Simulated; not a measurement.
# AgCl at fixed geometry

Aim: for AgCl, a database entry, slightly rescaled, find its forces and stress, its levels, and how its atoms share the electrons. The atoms and the cell stay fixed.

The COD entry's cell or inner coordinates are ideal or old and differ from later refinements, so a difference from it is no clean test against experiment.

Program: an electronic-structure code. Level of theory: DFT, PBE, no spin polarisation, plane waves, PAW. These are calculated values, not measurements.

## (1) The system as given

Symmetry: Fm-3m, No. 225, cubic system. The conventional cell has a = 5.539 Å, b = 5.539 Å, c = 5.539 Å, α = 90.00°, β = 90.00°, γ = 90.00°. Ag (site symmetry m-3m) has 6 Cl at 2.77 Å as nearest neighbours. Cl (site symmetry m-3m) has 6 Ag at 2.77 Å as nearest neighbours.

Coordinates:

```
CELL_PARAMETERS angstrom
0.00000 2.76955 2.76955
2.76955 0.00000 2.76955
2.76955 2.76955 0.00000
ATOMIC_POSITIONS crystal
Ag 0.50000 0.50000 0.50000
Cl 0.00000 0.00000 0.00000
```

The run starts from a saved solution of this cell (checkpoint.read), perhaps found on another mesh.

## (2) Self-consistent run

File input.yaml:

```yaml
crystal:
  lattice:
    - [0.0, 2.769554, 2.769554]
    - [2.769554, 0.0, 2.769554]
    - [2.769554, 2.769554, 0.0]
  atoms:
    - { symbol: Ag, position: [0.5, 0.5, 0.5] }
    - { symbol: Cl, position: [0.0, 0.0, 0.0] }
  symmetry: { tolerance: 0.0003 }
kpoints:
  mp_grid: { grid: [8, 8, 8], shift: [0, 0, 0] }
  band_path:
    path:
      - [0.0, 0.0, 0.0]
      - [0.5, 0.0, 0.5]
      - [0.625, 0.25, 0.625]
      - [0.375, 0.375, 0.75]
      - [0.0, 0.0, 0.0]
      - [0.5, 0.5, 0.5]
      - [0.5, 0.25, 0.75]
      - [0.5, 0.0, 0.5]
    npoints: 8
magnetization:
  spin_polarized: false
scf:
  occupations: { method: fermi_dirac }
  lower_state_search: "off"
  max_iter: 200
hamiltonian:
  pseudopotentials: { kind: paw }
  xc: pbe
basis:
  ecutwfc: 420
  fft_grid_basis: typed
output:
  forces: true
  stress: true
  eigenvalues: true
  bader: true
  populations: true
  elf: true
  write_potential: true
  volumetric_format: npy
  dos:
    e_range: [-12, 8]
    de: 0.05
    projected: { site_lists: { Ag: [Ag], Cl: [Cl] } }
checkpoint:
  read: saved_state
```

Q: Predict the outcome of this session. Wanted: largest force; pressure; gap; least direct gap; Bader charges.

The runs gave:

```
                                      quantity                 value
                                 largest force            0.000 eV/Å
                                      pressure               1.8 GPa
formation energy (elements from separate runs)         -0.45 eV/atom
                           gap (mesh and path)     0.91 eV, indirect
                              least direct gap               3.00 eV
                                 Bader charges  Ag +0.57, Cl -0.57 e
```

It is gapped: 0.91 eV, with the least direct gap at 3.00 eV. A semilocal functional usually gives too small a gap. Ag loses most charge (+0.57 e on average) and Cl gains most (-0.57 e). The pressure of 1.8 GPa says the cell is too small. Against the elements' reference phases (Ag fcc, Cl2 molecule; separate runs with the same functional) the formation energy is -0.45 eV per atom, so it is bound against them, though other compounds may compete.

A measured gap of AgCl is 3.249 eV (indirect; a printed reference work, data compilation); the calculated 0.91 eV misses it by -72.0 %. So large a miss can be the level of theory's own, or it may mean another phase, state or a wrong row. The calculation is for zero temperature, without spin-orbit coupling, at a pressure of 1.8 GPa, and reads a Kohn-Sham gap on the points sampled.

**Sources of the measured values.**

A printed reference work, data compilation reports, for a bulk crystal of AgCl: band gap 3.249 eV (indirect).

Run time: the run behind this (2 atoms in its input) took 9 s on one thread (processor not recorded). The program was a development build.
